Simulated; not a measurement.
**IrPt and its elements: formation energy from the elements in Python**

Aim: a formation energy from the elements, for IrPt and its elements, run from a script.

The COD entry's cell or inner coordinates are ideal or old and differ from later refinements, so a difference from it is no clean test against experiment.

Program: an electronic-structure code through its Python package. Level of theory: DFT PBEsol, plane waves, PAW. These are calculated values, not measurements.

**Measured values to compare with.**

From “Phase stability and electronic structure of iridium metal at the megabar range”, 2019, pmc:6586894, for a powder of Ir: lattice constant a 3.837 ± 0.001 Å.

From a printed reference work, textbook, for a bulk crystal of Pt at 300 K: lattice constant a 3.9239 Å.

The results are compared with them further down.

## 1. Starting point

IrPt R-3m: It takes space group R-3m (No. 166, trigonal). The conventional cell has a = 2.785 Å, b = 2.785 Å, c = 13.499 Å, α = 90.00°, β = 90.00°, γ = 120.00°. Ir (site symmetry -3m) is surrounded by 6 Pt at 2.77 Å and 6 Ir at 2.78 Å. Pt (site symmetry -3m) is surrounded by 6 Ir at 2.77 Å and 6 Pt at 2.78 Å.

Ir Fm-3m: It takes space group Fm-3m (No. 225, cubic). Conventional cell: a = 3.831 Å, b = 3.831 Å, c = 3.831 Å, α = 90.00°, β = 90.00°, γ = 90.00°. Around Ir (site symmetry m-3m) lie 12 Ir at 2.71 Å.

Pt Fm-3m: The structure is cubic, space group Fm-3m (No. 225). The conventional cell has a = 3.922 Å, b = 3.922 Å, c = 3.922 Å, α = 90.00°, β = 90.00°, γ = 90.00°. Pt (site symmetry m-3m) has 12 Pt at 2.77 Å as nearest neighbours.

The script holds or builds the structure itself.

## 2. Script

The input, irpt_formation.py:

```python
"""Formation energy of IrPt from the elements, after relaxing cells and atoms."""

from collections import Counter
from dataclasses import dataclass
import warnings

import dft
import numpy as np


@dataclass
class RunConfig:
    functional: str = "pbesol"
    cutoff: int = 520
    kspacing: float = 0.27
    occupations: str = "fermi_dirac"
    sigma: float = 0.05


opts = RunConfig()

PHASES = {
    "IrPt": (
        [(1.392425, 0.803917, 4.499697), (-1.392425, 0.803917, 4.499697), (0.0, -1.607834, 4.499697)],
        [
            ("Ir", (0.0, 0.0, 0.0)),
            ("Pt", (0.5, 0.5, 0.5)),
        ],
    ),
    "Ir": (
        [(0.0, 1.9156, 1.9156), (1.9156, 0.0, 1.9156), (1.9156, 1.9156, 0.0)],
        [
            ("Ir", (0.0, 0.0, 0.0)),
        ],
    ),
    "Pt": (
        [(0.0, 1.9609, 1.9609), (1.9609, 0.0, 1.9609), (1.9609, 1.9609, 0.0)],
        [
            ("Pt", (0.0, 0.0, 0.0)),
        ],
    ),
}


def build(vectors, sites):
    crystal = dft.Crystal(lattice=dft.Lattice.of(vectors))
    for symbol, position in sites:
        crystal = crystal.atom(symbol, position)
    return crystal


def run_phase(name, crystal):
    calc = (
        crystal.calculation()
        .functional(opts.functional)
        .basis(opts.cutoff)
        .kpoints(spacing=opts.kspacing)
        .occupations(opts.occupations, width=opts.sigma)
        .stress()
    )
    calc = calc.relax(force_tolerance=0.02, max_steps=40, cell=True)
    return calc.run()


def counts(outcome):
    return Counter(site.symbol for site in outcome.lattice.sites)

def formation_energy(outcome, mu):
    n = counts(outcome)
    return (outcome.report["energy_sigma0_ev"] - sum(k * mu[element] for element, k in n.items())) / sum(n.values())


def volume_per_atom(outcome):
    return abs(np.linalg.det(outcome.lattice.cell_ang)) / len(outcome.lattice.sites)


def main() -> None:
    warnings.simplefilter("ignore", dft.DeckWarning)

    phases = {name: build(*cell) for name, cell in PHASES.items()}

    done = {}
    for name, crystal in phases.items():
        done[name] = run_phase(name, crystal)
        print(f"{name}: {done[name].report['energy_sigma0_ev']:.4f} eV, {len(done[name].lattice.sites)} atoms")

    # energy of one atom in its reference phase
    references = {"Ir": "Ir", "Pt": "Pt"}
    mu = {element: done[name].report["energy_sigma0_ev"] / len(done[name].lattice.sites) for element, name in references.items()}

    target = done["IrPt"]
    heat = formation_energy(target, mu)
    n = counts(target)
    print("cell content:", dict(n), " volume", round(volume_per_atom(target), 3), "A^3/atom")
    print("formation energy", round(heat, 4), "eV/atom,", round(heat * sum(n.values()), 4), "eV per cell")
    print("bound against the elements" if heat < 0 else "unbound against the elements")


if __name__ == "__main__":
    main()
```

## 3. What the engine is handed

The engine receives this input (first run):

```yaml
crystal:
  lattice:
    - [1.392425, 0.803917, 4.499697]
    - [-1.392425, 0.803917, 4.499697]
    - [0.0, -1.607834, 4.499697]
  atoms:
    - { symbol: Ir, position: [0.0, 0.0, 0.0] }
    - { symbol: Pt, position: [0.5, 0.5, 0.5] }
basis:
  ecutwfc: 520.0
kpoints:
  mp_grid:
    kspacing: 0.27
hamiltonian:
  xc: pbesol
scf:
  occupations:
    method: fermi_dirac
    width: 0.05
relax:
  f_tol: 0.02
  max_steps: 40
  cell: {}
output:
  stress: true
```

## 4. Running it

Run with:

```sh
$ python irpt_formation.py
```

Log:

```text
IrPt: -24182.6995 eV, 2 atoms
Ir: -11799.0079 eV, 1 atoms
Pt: -12383.8287 eV, 1 atoms
cell content: {<Element.IR: 'Ir'>: 1, <Element.PT: 'Pt'>: 1}  volume 14.527 A^3/atom
formation energy 0.0686 eV/atom, 0.1372 eV per cell
unbound against the elements
```

Run time: 31 s. Hardware: 1 thread of Arm Neoverse V2, shared host; peak memory 0.47 GiB.

## 5. Inputs of later runs

The engine's inputs for the other runs:

Run 2, against run 1:

```diff
@@ -3,3 +3,3 @@
-    - [1.392425, 0.803917, 4.499697]
-    - [-1.392425, 0.803917, 4.499697]
-    - [0.0, -1.607834, 4.499697]
+    - [0.0, 1.9156, 1.9156]
+    - [1.9156, 0.0, 1.9156]
+    - [1.9156, 1.9156, 0.0]
@@ -8 +7,0 @@
-    - { symbol: Pt, position: [0.5, 0.5, 0.5] }
```

Run 3, against run 1:

```diff
@@ -3,3 +3,3 @@
-    - [1.392425, 0.803917, 4.499697]
-    - [-1.392425, 0.803917, 4.499697]
-    - [0.0, -1.607834, 4.499697]
+    - [0.0, 1.9609, 1.9609]
+    - [1.9609, 0.0, 1.9609]
+    - [1.9609, 1.9609, 0.0]
@@ -7,2 +7 @@
-    - { symbol: Ir, position: [0.0, 0.0, 0.0] }
-    - { symbol: Pt, position: [0.5, 0.5, 0.5] }
+    - { symbol: Pt, position: [0.0, 0.0, 0.0] }
```

Lines on the test bed's own set-up are left out of the output.

## 6. What each run gave

From the records of these 3 runs:

| run | system | space group at the end | energy (eV/atom) | from the elements (meV/atom) | final volume (Å³/atom) | pressure (GPa) | SCF cycles in all | CPU time (s) |
| --- | --- | --- | --- | --- | --- | --- | --- | --- |
| 1 | IrPt (2 atoms) | R-3m | -12091.3497 | 68.6 | 14.53 | -0.01 | 41 | 24 |
| 2 | Ir (1 atom) | Fm-3m | -11799.0079 | 0.0 | 14.07 | 0.00 | 16 | 2.7 |
| 3 | Pt (1 atom) | Fm-3m | -12383.8287 | 0.0 | 15.02 | -0.02 | 19 | 3 |

Energies are extrapolated to zero smearing width, as in the script. Totals carry meaning only in balanced differences at one level of theory.

## 7. Path of the relaxation of run 2

Step by step:

```csv
step,energy from step 1 (eV/cell),largest force component (eV/Å),pressure (GPa),volume (Å³)
1,0.0000,0.0000,0.27,14.06
2,0.0000,0.0000,-0.47,14.09
3,0.0000,0.0000,0.00,14.07
4,0.0000,0.0000,0.00,14.07
```

Step 1 is the start. Step 4 repeats the geometry before it on a plane-wave basis chosen anew for that cell, so its energy need not be comparable with the rows above. Step 2 was tried and not accepted.

Lengths and angles in the start's conventional setting:

|  | before | after | change |
| --- | --- | --- | --- |
| a (Å) | 3.831 | 3.832 | 0.0 % |
| b (Å) | 3.831 | 3.832 | 0.0 % |
| c (Å) | 3.831 | 3.832 | 0.0 % |
| volume (Å³/atom) | 14.06 | 14.07 | +0.1 % |
| shortest distance (Å) | 2.709 | 2.710 | 0.0 % |
| space group (0.01 Å) | Fm-3m | Fm-3m | same |

The run keeps the 48 symmetry operations of the start, so it could not have lowered the symmetry.

## 8. Path of the relaxation of run 3

Relaxation path:

```csv
step,energy from step 1 (eV/cell),largest force component (eV/Å),pressure (GPa),volume (Å³)
1,0.0000,0.0000,-1.06,15.08
2,0.0004,0.0000,1.98,14.92
3,-0.0002,0.0000,-0.02,15.02
4,-0.0002,0.0000,-0.02,15.02
```

Step 1 is the start. Step 4 repeats the geometry before it on a plane-wave basis chosen anew for that cell, so its energy need not be comparable with the rows above. Step 2 was tried and not accepted.

Lengths and angles in the start's conventional setting:

|  | before | after | change |
| --- | --- | --- | --- |
| a (Å) | 3.922 | 3.917 | -0.1 % |
| b (Å) | 3.922 | 3.917 | -0.1 % |
| c (Å) | 3.922 | 3.917 | -0.1 % |
| volume (Å³/atom) | 15.08 | 15.02 | -0.4 % |
| shortest distance (Å) | 2.773 | 2.770 | -0.1 % |
| space group (0.01 Å) | Fm-3m | Fm-3m | same |

Forces and stress were held to the start's 48 operations: a distortion of lower symmetry was not tested.

## 9. Outcome

| quantity | value |
| --- | --- |
| runs compared | 3 |
| energy of IrPt (run 1) from the elements | 69 meV/atom |

In words: No cell tried lies below the elements: the best, IrPt, is 69 meV/atom above them. Temperature and entropy of mixing are left out. A measured lattice constant a of Ir is 3.837 Å (powder; “Phase stability and electronic structure of iridium metal at the megabar range”, 2019, pmc:6586894); the calculated 3.832 Å misses it by -0.1 %. 2 values of this kind are on record in papers (3.837 to 3.838 Å); this one was drawn at random among those near their median, those with a stated uncertainty first. That is the cell relaxed with PBEsol, without thermal expansion or zero-point motion. In run 2, over 1 move the cell grew by 0.1 % in volume, and the space group stayed Fm-3m. Measured lattice constant a of Pt: 3.9239 Å (300 K; a printed reference work, textbook). This calculation gives 3.917 Å (-0.2 %). That is the cell relaxed with PBEsol, without thermal expansion or zero-point motion. In run 3, the volume shrank by 0.4 % over 1 move, and the space group stayed Fm-3m. Reading the output:
- Spin is left out of this run.
- For the metals among these cells the mesh is coarse, so their volumes and pressures are rough.
- Spin-orbit coupling, which matters for elements this heavy, is left out.
- The compound is the structure given, not necessarily its lowest; energies are at zero temperature, with no correction for gases. A semilocal functional's error on such energies is often 0.05 to 0.1 eV an atom, and 0.1 to 0.3 eV against gases such as O2 or F2.
